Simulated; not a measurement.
# An interface of Na on Y

Aim: for Y, find the bulk's equilibrium cell, relax bulk Na, strain Na to the base's plane, then build the interface, and read its line-up and energy.

Method: DFT PBEsol, scalar-relativistic, plane waves, PAW.

**Experimental background.**

The stable form of yttrium under ordinary conditions is the hcp α phase. Its hexagonal cell is given in a reference work as a = 3.65 Å and c = 5.73 Å [3]. A measurement on yttrium foil by EXAFS at the Y K-edge gives a first-shell Y–Y distance of 3.61 ± 0.01 Å, fitted as one shell of 12 neighbours [7]. In the hcp cell these are six neighbours at the distance a and six slightly closer ones, so the fitted distance is an average over the two sets and agrees with the cell.

The energy needed to separate the crystal into atoms comes from reference works. One gives 100.49 kcal/mol at 0 K and 100.7 kcal/mol at 298.15 K [2]; the difference of about 0.2 kcal/mol reflects the larger heat content of the gas. The formation enthalpy of the atomic gas is also given as 421.3 kJ/mol [1], which matches the room-temperature value. Cohesive energies are listed as 4.37 eV/atom at 0 K, relative to neutral ground-state atoms [5], and as 100.8 kcal/mol [6]; these are the same value in different units. A static calculation leaves out the zero-point motion of the crystal, and its cohesive energy should therefore be compared with the 0 K value raised by roughly 0.02 eV/atom.

The standard entropy at 298 K is 44.4 J/(mol K) [4]. The transition from the α phase to the bcc β phase, which takes place on heating shortly below the melting point, has a compiled enthalpy of 4.99 kJ/mol [4], also given as 5.0 kJ/mol [11].

The compiled densities are 4.47 g/cm³ [10], 4.457 g/cm³ [8] and 4.478 g/cm³ [9]. The first is the usual value and agrees with the cell above; the other two are slightly off, one low and one high.

Sources

[1] a printed reference work, on standard thermodynamic data of minerals and elements
[2] a printed reference work, on thermochemical properties of yttrium and zinc compounds
[3] a printed reference work, on periodic table of element crystal structure data
[4] a printed reference work, on thermodynamic properties of rare-earth metals
[5] a printed reference work, on covalent crystals and cohesive energies of elements
[6] a printed reference work, on crystal bonding, cohesive energies and elasticity of elements
[7] "Local Environment of Sc and Y Dopant Ions in Aluminum Nitride Thin Films" (2024, doi:10.1021/acsaelm.3c01390)
[8] a printed reference work, on nodularising agents and rare earths for cast iron
[9] a printed reference work, on physical and magnetic constants of rare-earth metals
[10] a printed reference work, on physical constants of elements and simple compounds
[11] a printed reference work, on enthalpies of polymorphic transitions in elements and compounds

Compared below:

A printed reference work, data compilation reports, for a bulk crystal of Y: lattice constant a 3.65 Å; lattice constant c 5.73 Å.

How close the calculation comes is told below.

## Step 1: The structure to begin with

Symmetry: P6_3/mmc, No. 194, hexagonal system. The conventional cell has a = 3.651 Å, b = 3.651 Å, c = 5.747 Å, α = 90.00°, β = 90.00°, γ = 120.00°. Around Y (site symmetry -6m2) lie 12 Y at 3.56 to 3.65 Å.

As a file:

```xyz
2
Lattice="3.6515 0.0000 0.0000 -1.8257 3.1623 0.0000 0.0000 0.0000 5.7474" Properties=species:S:1:pos:R:3 pbc="T T T"
Y     0.0000    2.1082    1.4368
Y     1.8257    1.0541    4.3106
```

The structure comes from the Crystallography Open Database.

## Step 2: A first look at the start

The input, input.yaml:

```yaml
crystal:
  lattice:
    - [3.6514992371, 0.0, 0.0]
    - [-1.8257496185, 3.1622911012, 0.0]
    - [0.0, 0.0, 5.7474]
  atoms:
    - { symbol: "Y", position: [0.3333333333, 0.6666666667, 0.25] }
    - { symbol: "Y", position: [0.6666666667, 0.3333333333, 0.75] }
basis:
  ecutwfc: 420
kpoints:
  mp_grid: { grid: [6, 6, 4] }
hamiltonian:
  xc: pbesol
scf:
  occupations: { method: gaussian, width: 0.1 }
output:
  forces: true
  stress: true
  eigenvalues: true
```

The program printed, cut to the lines that bear on the results:

```text
[...]
SCF converged after 6 iterations
Free energy (F): -7590.137848 eV
[...]
E sigma→0 (E₀):  -7590.127722 eV
Entropy (-TS):   -0.020253 eV (-10.127 meV/atom)
Fermi energy:    9.153923 eV
[...]
--- Forces (eV/Å), atoms counted from 1 ---
  atom   1  Y     -0.00000000     0.00000000     0.00000000
  atom   2  Y      0.00000000    -0.00000000    -0.00000000
[...]
--- Stress (GPa, compression-positive) ---
       -1.763363       0.000000       0.000000
        0.000000      -1.763363      -0.000000
        0.000000      -0.000000      -2.963862
  P = ⅓ Tr σ = -2.1635 GPa (-21.635 kbar)
--- Band table (eV; the first three rows and the last of 21) ---
  k-point 0: bands = ["-33.4920", "-33.4216", "-13.7849", "-13.3279", "-13.3279", "-13.2417", "-13.2417", "-13.2044", "4.4552", "7.2513", "9.9503", "10.8355", "10.8355", "11.1091", "11.4251"]
[...]
```

It took 1.2 s on 1 thread of an Arm CPU, shared host; peak memory 0.29 GiB.

The probe gives pressure -2.2 GPa, largest force 0.00 eV/Å, gap on this mesh none (metal). The gap decides the next run's mesh: 15×15×8 points.

## Step 3: The relaxation

input.yaml: that of step 2 with these lines changed.

```diff
@@ -11,3 +11,3 @@
 kpoints:
-  mp_grid: { grid: [6, 6, 4] }
+  mp_grid: { grid: [15, 15, 8] }
 hamiltonian:
@@ -20 +20,6 @@
   eigenvalues: true
+relax:
+  adjacent_minimum: "off"
+  f_tol: 0.005
+  max_steps: 80
+  cell: { stress_tol: 0.05 }
```

The program printed:

```text
Warning: RAYON_NUM_THREADS=1 ignored (pool sized by the plan → 1); use --threads N
Engine: dft, aarch64-unknown-linux-gnu
Pseudopotentials: kind: paw
Pseudopotential: Y, paw, valence charge 11, recommended cutoff 420 eV (normal), Y.paw
Functional definition: PBEsol
  exchange = pbesol_x
  correlation = pbesol_c
Crystal: 2 atoms, lattice volume = 66.366 Å³
Basis set: ecut = 420 eV, 1291 PW (Γ), exchange–correlation on 50×50×80 points (8 copies of the dense FFT grid, shifted against one another)
Bands: 15, of which v1, the nominal top of the filled ones, is band 11 counted from 1 (10 counted from 0)
Symmetry: 24 space group operations
Space group: P63/mmc (ITA 194), of the structure as read, at distance tolerance 4.0e-5 Å
k-points: 135 of 1800
Non-local potential: Y, projectors of the file, l = 0: 3, l = 1: 2, l = 2: 2, l = 3: 1
PAW form: soft (Blöchl's): semilocal exchange-correlation on the pseudo side does not see the compensation charge
PAW frozen core: Y, regenerated for the run's functional, and the local potential with it (the file was generated under x = pbe(κ = 0.804, μ = 0.2195149727645171), c = pbe(β = 0.06672455060314922))
PAW one-centre angular grid: Y, 590 points (default); XC on 64 Gauss nodes
Initial density: superposition of atomic densities (neutral atoms: chi_scale 0, normalization atom), corrected by the library's trained network
Initial wavefunctions: pseudopotential atomic-orbital guess
Functional: x = pbesol(κ = 0.804, μ = 0.12345679012345678), c = pbesol(β = 0.046)
SCF iter   1: F=—  HF=-7590.124857 eV  |F-HF|=—  |Δ(HF+E_count)|=         —  Δρ=2.20e-3  dr2=2.15e-3  ethr=1.77e-3  ⟨swp⟩=4.3  Hψ=8836  notcnv=0
preconditioner: auto → Kerker (q_TF=auto, 2.270 Å⁻¹)  [metal: Δε(μ)=0.007 eV  Ē_g=2.519 eV  σ=0.100 eV  W_gap=0.04  n_scr=22 (ndim 8)  ℏωp=11.2 eV  f_vac=0.000  D(μ)=3.87/eV (n_scr^D=34)]
SCF iter   2: F=—  HF=-7590.124612 eV  |F-HF|=—  |Δ(HF+E_count)|=   2.45e-4  Δρ=1.20e-3  dr2=6.31e-4  ethr=9.80e-6  ⟨swp⟩=2.1  Hψ=4357  notcnv=0
SCF iter   3: F=—  HF=-7590.124612 eV  |F-HF|=—  |Δ(HF+E_count)|=   3.47e-7  Δρ=2.14e-4  dr2=4.32e-5  ethr=2.87e-6  ⟨swp⟩=1.8  Hψ=2286  notcnv=0
SCF iter   4: F=—  HF=-7590.124594 eV  |F-HF|=—  |Δ(HF+E_count)|=   1.75e-5  Δρ=6.98e-5  dr2=3.15e-6  ethr=1.96e-7  ⟨swp⟩=2.7  Hψ=3164  notcnv=0
iter 5 did not close the SCF: its close was put off for the readings that it lacked (scf_convergence_deferred on its scf_iter line)
SCF iter   5: F=-7590.124593 eV  HF=-7590.124593 eV  |F-HF|=2.55e-8  |Δ(HF+E_count)|=   8.50e-7  Δρ=1.17e-5  dr2=6.81e-8  ethr=1.43e-8  ⟨swp⟩=2.0  Hψ=3472  notcnv=0
SCF iter   6: F=-7590.124593 eV  HF=-7590.124593 eV  |F-HF|=1.22e-9  |Δ(HF+E_count)|=   9.50e-9  Δρ=2.57e-6  dr2=3.16e-9  ethr=3.10e-10  ⟨swp⟩=2.3  Hψ=7722  notcnv=0
SCF 1 converged in 6 iterations: F = -7590.124593 eV  dr2 = 3.16e-9
relax step   1: F+E_penalty+E_count = -7590.12459333 eV  Δ(F+E_penalty+E_count) = +0.000e0 eV  max|allowed force component| = 1.388e-17 eV/Å  Δτ_max = 0.0000 Å  P = -2.281 GPa  Ω = 66.366 Å³  (6 SCF iters, dr2 threshold 1.00e-7 eV, accepted)
Crystal: 2 atoms, lattice volume = 62.568 Å³
Basis set: ecut = 420 eV, 1207 PW (Γ), exchange–correlation on 50×50×80 points (8 copies of the dense FFT grid, shifted against one another)
Initial density: handed on by an earlier stage of this run
Initial wavefunctions: those handed on with the density
iter 1 solved again at ethr=1.29e-6 eV; its pass at ethr=3.10e-3 eV (dr2=2.83e-4 eV) is discarded
SCF iter   1: F=—  HF=-7590.154080 eV  |F-HF|=—  |Δ(HF+E_count)|=         —  Δρ=8.36e-4  dr2=2.34e-4  ethr=1.29e-6  ⟨swp⟩=2.0  Hψ=15096  notcnv=0
preconditioner: auto → Kerker (q_TF=auto, 2.292 Å⁻¹)  [metal: Δε(μ)=0.015 eV  Ē_g=2.601 eV  σ=0.100 eV  W_gap=0.09  n_scr=10 (ndim 8)  ℏωp=11.5 eV  f_vac=0.000  D(μ)=3.52/eV (n_scr^D=34)]
SCF iter   2: F=—  HF=-7590.154095 eV  |F-HF|=—  |Δ(HF+E_count)|=   1.51e-5  Δρ=4.61e-4  dr2=7.49e-5  ethr=1.06e-6  ⟨swp⟩=1.0  Hψ=2025  notcnv=0
SCF iter   3: F=—  HF=-7590.154112 eV  |F-HF|=—  |Δ(HF+E_count)|=   1.69e-5  Δρ=5.43e-5  dr2=1.71e-6  ethr=3.41e-7  ⟨swp⟩=3.0  Hψ=3425  notcnv=0
SCF iter   4: F=-7590.154112 eV  HF=-7590.154112 eV  |F-HF|=1.03e-8  |Δ(HF+E_count)|=   2.43e-7  Δρ=9.24e-6  dr2=5.63e-8  ethr=9.09e-10  ⟨swp⟩=5.0  Hψ=9313  notcnv=0
SCF 2 converged in 4 iterations: F = -7590.154112 eV  dr2 = 5.63e-8
relax step   2: F+E_penalty+E_count = -7590.15411230 eV  Δ(F+E_penalty+E_count) = -2.952e-2 eV  max|allowed force component| = 5.782e-17 eV/Å  Δτ_max = 0.0000 Å  P = +0.029 GPa  Ω = 62.568 Å³  energy of the carried Pulay correction = +7.203e-5 eV  (4 SCF iters, dr2 threshold 2.00e-7 eV, accepted)
Crystal: 2 atoms, lattice volume = 62.599 Å³
iter 1 solved again at ethr=6.16e-8 eV; its pass at ethr=3.10e-3 eV (dr2=1.36e-5 eV) is discarded
SCF iter   1: F=—  HF=-7590.154221 eV  |F-HF|=—  |Δ(HF+E_count)|=         —  Δρ=7.12e-5  dr2=2.36e-6  ethr=6.16e-8  ⟨swp⟩=3.1  Hψ=14369  notcnv=0
preconditioner: auto → Kerker (q_TF=auto, 2.292 Å⁻¹)  [metal: Δε(μ)=0.021 eV  Ē_g=2.601 eV  σ=0.100 eV  W_gap=0.12  n_scr=10 (ndim 8)  ℏωp=11.5 eV  f_vac=0.000  D(μ)=3.48/eV (n_scr^D=34)]
SCF iter   2: F=—  HF=-7590.154222 eV  |F-HF|=—  |Δ(HF+E_count)|=   4.58e-7  Δρ=4.35e-5  dr2=9.34e-7  ethr=1.07e-8  ⟨swp⟩=1.0  Hψ=2035  notcnv=0
SCF iter   3: F=-7590.154222 eV  HF=-7590.154222 eV  |F-HF|=7.64e-11  |Δ(HF+E_count)|=   6.10e-8  Δρ=3.68e-6  dr2=5.74e-9  ethr=1.71e-10  ⟨swp⟩=3.3  Hψ=8264  notcnv=0
SCF 3 converged in 3 iterations: F = -7590.154222 eV  dr2 = 5.74e-9
relax step   3: F+E_penalty+E_count = -7590.15422154 eV  Δ(F+E_penalty+E_count) = -1.092e-4 eV  max|allowed force component| = 7.401e-17 eV/Å  Δτ_max = 0.0000 Å  P = +0.011 GPa  Ω = 62.599 Å³  energy of the carried Pulay correction = +7.140e-5 eV  (3 SCF iters, dr2 threshold 3.77e-8 eV, accepted)
Initial wavefunctions: pseudopotential atomic-orbital guess (no wavefunctions were taken with the density)
iter 1 solved again at ethr=1.47e-7 eV; its pass at ethr=3.10e-3 eV (dr2=3.24e-5 eV) is discarded
SCF iter   1: F=—  HF=-7590.154139 eV  |F-HF|=—  |Δ(HF+E_count)|=         —  Δρ=1.32e-5  dr2=1.36e-8  ethr=1.47e-7  ⟨swp⟩=3.0  Hψ=15220  notcnv=0
eigensolver tolerance schedule: the retry pair's looser diagonalisation over-reported the residual by 2387.27 of it (diagonalisation noise at 0.13 of the residual, at the tolerance the schedule requests for it); recorded, not acted on — ethr = c·dr2/N_el stays at c = 1.0e-1
SCF iter   2: F=—  HF=-7590.154139 eV  |F-HF|=—  |Δ(HF+E_count)|=   1.98e-7  Δρ=6.94e-6  dr2=4.61e-9  ethr=6.17e-11  ⟨swp⟩=2.0  Hψ=3481  notcnv=0
SCF iter   3: F=—  HF=-7590.154139 eV  |F-HF|=—  |Δ(HF+E_count)|=   2.74e-9  Δρ=5.10e-7  dr2=1.37e-10  ethr=2.09e-11  ⟨swp⟩=1.5  Hψ=2245  notcnv=0
SCF iter   4: F=-7590.154139 eV  HF=-7590.154139 eV  |F-HF|=4.55e-12  |Δ(HF+E_count)|=  2.73e-11  Δρ=1.28e-7  dr2=1.35e-11  ethr=1.00e-12  ⟨swp⟩=5.5  Hψ=8546  notcnv=0
SCF 4 converged in 4 iterations: F = -7590.154139 eV  dr2 = 1.35e-11
relax step   4: F+E_penalty+E_count = -7590.15413935 eV  Δ(F+E_penalty+E_count) = +8.220e-5 eV  max|allowed force component| = 7.401e-17 eV/Å  Δτ_max = 0.0000 Å  P = +0.011 GPa  Ω = 62.599 Å³  stress off target by 3.10e-2 GPa  SCF on the basis re-selected at this cell (its energy is not comparable with the rows above)  (4 SCF iters)
basis re-selected at this cell: Δ(F+E_penalty+E_count) = +8.220e-5 eV, ΔP = +0.001 GPa vs the last step (what re-selecting the basis moved, of the pressure what is left beyond the Pulay correction that the steps carried, after the strain that the cell walked since its last selection, with what the two solves' SCF thresholds leave and, on support functions, any second-order correction that the steps lacked; it is no measure of the basis error at this ecutwfc). This SCF's stress stands 3.10e-2 GPa from its target on what of the cell is left free (relax.cell.stress_tol is 5.00e-2 GPa) and its largest allowed force component is 7.40e-17 eV/Å (relax.f_tol is 5.00e-3 eV/Å): within both
SCF converged after 4 iterations
Free energy (F): -7590.154139 eV
Harris-Foulkes:  -7590.154139 eV  (|F-HF|=4.55e-12)
Internal energy: -7590.136718 eV  (E = F + TS)
E sigma→0 (E₀):  -7590.145429 eV
Entropy (-TS):   -0.017421 eV (-8.711 meV/atom)
Fermi energy:    9.763113 eV
--- Per-component energies (eV) ---
  E_band       = -231.249214
  E_kinetic    = 610.189511
  E_local      = -1196.355688  (includes V_loc(G=0)·N_el)
  E_nonlocal   = 103.748476
  E_hartree    = 378.241021
  E_xc         = -343.064269
  E_vxc        = -395.858417  (∫ρ·V_xc dr)
  E_paw        = -5546.986682  (= ΣΔE_a)
  E_vpaw       = -109.455109  (= ΣTr[D̂ρ^β])
  E_aug_tail   = 0.000005  (compensation charges beyond the density's cutoff)
  E_ewald      = -1596.206638
  E_core_change = 0.297546  (= ΣΔE_core)
  E_smearing   = -0.017421  (= −TS)
  E_closure    = -0.000000  (closes the sum)
  Σ components = -7590.154139   (vs F -7590.154139, Δ=0.00e0)
--- Forces (eV/Å), atoms counted from 1 ---
  atom   1  Y      0.00000000     0.00000000    -0.00000000
  atom   2  Y      0.00000000    -0.00000000     0.00000000
  max |Σ_I F_I| component: 3.70e-17 eV/Å
--- Stress (GPa, compression-positive) ---
        0.031045      -0.000000       0.000000
       -0.000000       0.031045      -0.000000
        0.000000      -0.000000      -0.027924
  P = ⅓ Tr σ = 0.0114 GPa (0.114 kbar)
--- Band table (eV; the first three rows and the last of 135) ---
  k-point 0: bands = ["-32.6761", "-32.5804", "-13.0614", "-12.4965", "-12.4965", "-12.3857", "-12.3857", "-12.3382", "5.0381", "7.8510", "10.8881", "11.5322", "11.5322", "11.9477", "12.1977"]
  k-point 1: bands = ["-32.6725", "-32.5841", "-13.0356", "-12.4923", "-12.4923", "-12.3900", "-12.3900", "-12.3677", "5.1478", "7.7936", "10.7659", "11.4619", "11.4619", "11.8393", "12.0969"]
  k-point 2: bands = ["-32.6622", "-32.5945", "-12.9614", "-12.4804", "-12.4804", "-12.4506", "-12.4021", "-12.4021", "5.4652", "7.5731", "10.5668", "11.3634", "11.3634", "11.5451", "11.8648"]
  k-point 134: bands = ["-32.5807", "-32.5807", "-12.9136", "-12.9136", "-12.7376", "-12.7376", "-12.4578", "-12.4578", "9.3568", "9.3568", "9.3644", "9.3644", "10.2448", "10.2448", "12.6232"]
--- Relaxed structure (3 steps of the walk, 3 accepted, 1 SCFs on fresh bases) ---
  F+E_penalty+E_count = -7590.15413935 eV   max|allowed force component| = 7.401e-17 eV/Å   (the final SCF, on the basis selected at the relaxed cell)
  cell:  # Å, volume = 62.5995 Å³
    - [3.5976028894618466, -2.8441408402661518e-11, -4.631968573872386e-34]
    - [-1.7988014447062923, 3.1156154950164794, 4.070972860744201e-34]
    - [-7.2906426793185385e-34, 3.1896561722018604e-34, 5.58487881509697]
  atoms:
    - { symbol: Y, position: [0.33333333333333337, 0.6666666666666666, 0.24999999999999994] }
    - { symbol: Y, position: [0.6666666666666666, 0.33333333333333326, 0.7499999999999998] }
```

Wall time 25 s (1 thread of an Arm CPU, shared host); peak memory 0.4 GiB.

Relaxation path:

| step | energy from step 1 (eV/cell) | largest force component (eV/Å) | pressure (GPa) | volume (Å³) |
| --- | --- | --- | --- | --- |
| 1 | 0.0000 | 0.0000 | -2.28 | 66.37 |
| 2 | -0.0295 | 0.0000 | 0.03 | 62.57 |
| 3 | -0.0296 | 0.0000 | 0.01 | 62.60 |
| 4 | -0.0295 | 0.0000 | 0.01 | 62.60 |

Step 1 is the start. Step 4 repeats the geometry before it on a plane-wave basis chosen anew for that cell, so its energy need not be comparable with the rows above.

|  | before | after | change |
| --- | --- | --- | --- |
| a (Å) | 3.651 | 3.598 | -1.5 % |
| b (Å) | 3.651 | 3.598 | -1.5 % |
| c (Å) | 5.747 | 5.585 | -2.8 % |
| volume (Å³/atom) | 33.18 | 31.30 | -5.7 % |
| shortest distance (Å) | 3.564 | 3.480 | -2.4 % |
| space group (0.01 Å) | P6_3/mmc | P6_3/mmc | same |

Forces and stress were held to the start's 24 operations: a distortion of lower symmetry was not tested.

## Step 4: The film's bulk: Na

Symmetry: P6_3/mmc, No. 194, hexagonal system. The conventional cell has a = 3.767 Å, b = 3.767 Å, c = 6.154 Å, α = 90.00°, β = 90.00°, γ = 120.00°. Na (site symmetry -6m2) has 12 Na at 3.77 Å as nearest neighbours.

## Step 5: Quick check of gap, pressure and forces (Na)

The input, input.yaml:

```yaml
crystal:
  lattice:
    - [-1.8835004988, -3.26231856, 0.0]
    - [-1.8835004988, 3.26231856, 0.0]
    - [0.0, 0.0, -6.154]
  atoms:
    - { symbol: Na, position: [0.3333333333, 0.6666666667, 0.25] }
    - { symbol: Na, position: [0.6666666667, 0.3333333335, 0.75] }
basis:
  ecutwfc: 420
kpoints:
  mp_grid: { grid: [6, 6, 4] }
hamiltonian:
  xc: pbesol
scf:
  occupations: { method: gaussian, width: 0.1 }
output:
  forces: true
  stress: true
  eigenvalues: true
```

The program printed, cut to the lines that bear on the results:

```text
[...]
SCF converged after 6 iterations
Free energy (F): -2951.744259 eV
[...]
E sigma→0 (E₀):  -2951.743208 eV
Entropy (-TS):   -0.002102 eV (-1.051 meV/atom)
Fermi energy:    1.527446 eV
[...]
--- Forces (eV/Å), atoms counted from 1 ---
  atom   1  Na     0.00000000    -0.00000000     0.00000000
  atom   2  Na     0.00000000     0.00000000     0.00000000
[...]
--- Stress (GPa, compression-positive) ---
       -0.038410       0.000000      -0.000000
        0.000000      -0.038410       0.000000
       -0.000000       0.000000      -0.803962
  P = ⅓ Tr σ = -0.2936 GPa (-2.936 kbar)
--- Band table (eV; the first three rows and the last of 21) ---
  k-point 0: bands = ["-51.1002", "-51.0986", "-23.2019", "-23.1726", "-23.1726", "-23.1690", "-23.1680", "-23.1680", "-1.5988", "2.1726", "2.5799", "11.4937", "11.4937"]
[...]
```

It took 1.3 s on 1 thread of an Arm CPU, shared host; peak memory 0.28 GiB.

The probe gives pressure -0.3 GPa, largest force 0.00 eV/Å, gap on this mesh none (metal). The gap decides the next run's mesh: 15×15×8 points.

## Step 6: The relaxation (Na)

input.yaml: that of step 5 with these lines changed.

```diff
@@ -11,3 +11,3 @@
 kpoints:
-  mp_grid: { grid: [6, 6, 4] }
+  mp_grid: { grid: [15, 15, 8] }
 hamiltonian:
@@ -20 +20,6 @@
   eigenvalues: true
+relax:
+  adjacent_minimum: "off"
+  f_tol: 0.005
+  max_steps: 80
+  cell: { stress_tol: 0.05 }
```

The program printed, cut to the lines that bear on the results:

```text
Warning: RAYON_NUM_THREADS=1 ignored (pool sized by the plan → 1); use --threads N
[...]
[... 1 set-up line as earlier in the session ...]
Pseudopotential: Na, paw, valence charge 9, recommended cutoff 420 eV (normal), Na.paw
[... 1 set-up line as earlier in the session ...]
[...]
Crystal: 2 atoms, lattice volume = 75.627 Å³
Basis set: ecut = 420 eV, 1473 PW (Γ), exchange–correlation on 54×54×90 points (8 copies of the dense FFT grid, shifted against one another)
[...]
  cell:  # Å, volume = 72.6320 Å³
    - [-1.8598203146569166, -3.221303277934516, 2.2464812577990163e-33]
    - [-1.8598203146569166, 3.221303277934516, -4.105020758076328e-33]
    - [-3.0362222075328977e-33, 5.9906999710168336e-33, -6.061716965841527]
  atoms:
    - { symbol: Na, position: [0.33333333333333326, 0.6666666666666665, 0.25000000000000006] }
    - { symbol: Na, position: [0.6666666666666665, 0.33333333333333326, 0.7500000000000001] }
```

Wall time 24 s (1 thread of an Arm CPU, shared host); peak memory 0.41 GiB.

The steps of the relaxation:

```csv
step,E - E(step 1) (eV/cell),largest force component (eV/Å),pressure (GPa),volume (Å³)
1,0.0000,0.0000,-0.28,75.63
2,-0.0009,0.0000,-0.23,75.06
3,-0.0026,0.0000,0.01,72.63
4,-0.0026,0.0000,0.01,72.63
```

Step 1 is the start. Step 4 repeats the geometry before it on a plane-wave basis chosen anew for that cell, so its energy need not be comparable with the rows above.

|  | before | after | change |
| --- | --- | --- | --- |
| a (Å) | 3.767 | 3.720 | -1.3 % |
| b (Å) | 3.767 | 3.720 | -1.3 % |
| c (Å) | 6.154 | 6.062 | -1.5 % |
| volume (Å³/atom) | 37.81 | 36.32 | -4.0 % |
| shortest distance (Å) | 3.767 | 3.715 | -1.4 % |
| space group (0.01 Å) | P6_3/mmc | P6_3/mmc | same |

Forces and stress were held to the start's 24 operations: a distortion of lower symmetry was not tested.

## Step 7: The bulk in the cell of the plane

The input, input.yaml:

```yaml
crystal:
  lattice:
    - [3.5976028895, 0.0, 0.0]
    - [-1.7988014447, 3.115615495, 0.0]
    - [0.0, 0.0, 5.5848788151]
  atoms:
    - { symbol: "Y", position: [0.3333333333, 0.6666666667, 0.25] }
    - { symbol: "Y", position: [0.6666666667, 0.3333333333, 0.75] }
basis:
  ecutwfc: 420
kpoints:
  mp_grid: { grid: [12, 12, 6] }
hamiltonian:
  xc: pbesol
scf:
  occupations: { method: gaussian, width: 0.1 }
output:
  forces: true
  stress: true
  eigenvalues: true
```

The program printed, cut to the lines that bear on the results:

```text
[...]
SCF converged after 6 iterations
Free energy (F): -7590.155393 eV
[...]
E sigma→0 (E₀):  -7590.146905 eV
Entropy (-TS):   -0.016976 eV (-8.488 meV/atom)
Fermi energy:    9.778575 eV
[...]
--- Forces (eV/Å), atoms counted from 1 ---
  atom   1  Y      0.00000000    -0.00000000     0.00000000
  atom   2  Y     -0.00000000     0.00000000     0.00000000
[...]
--- Stress (GPa, compression-positive) ---
        0.089203      -0.000000       0.000000
       -0.000000       0.089203       0.000000
        0.000000       0.000000      -0.106157
  P = ⅓ Tr σ = 0.0241 GPa (0.241 kbar)
--- Band table (eV; the first three rows and the last of 76) ---
  k-point 0: bands = ["-32.6776", "-32.5819", "-13.0613", "-12.4986", "-12.4986", "-12.3879", "-12.3879", "-12.3381", "5.0380", "7.8500", "10.8889", "11.5308", "11.5308", "11.9475", "12.1961"]
[...]
```

It took 3.6 s on 1 thread of an Arm CPU, shared host; peak memory 0.34 GiB.

The bulk reference has the slab's in-plane cell, mesh and smearing. Its energy with the smearing taken to zero: -3795.0735 eV/atom.

(Part 1 of 3 ends here.)

Hardware for the timed runs behind this: 1 to 4 threads of Arm Neoverse V1 (where recorded). Some machines were shared, and the program was a development build.
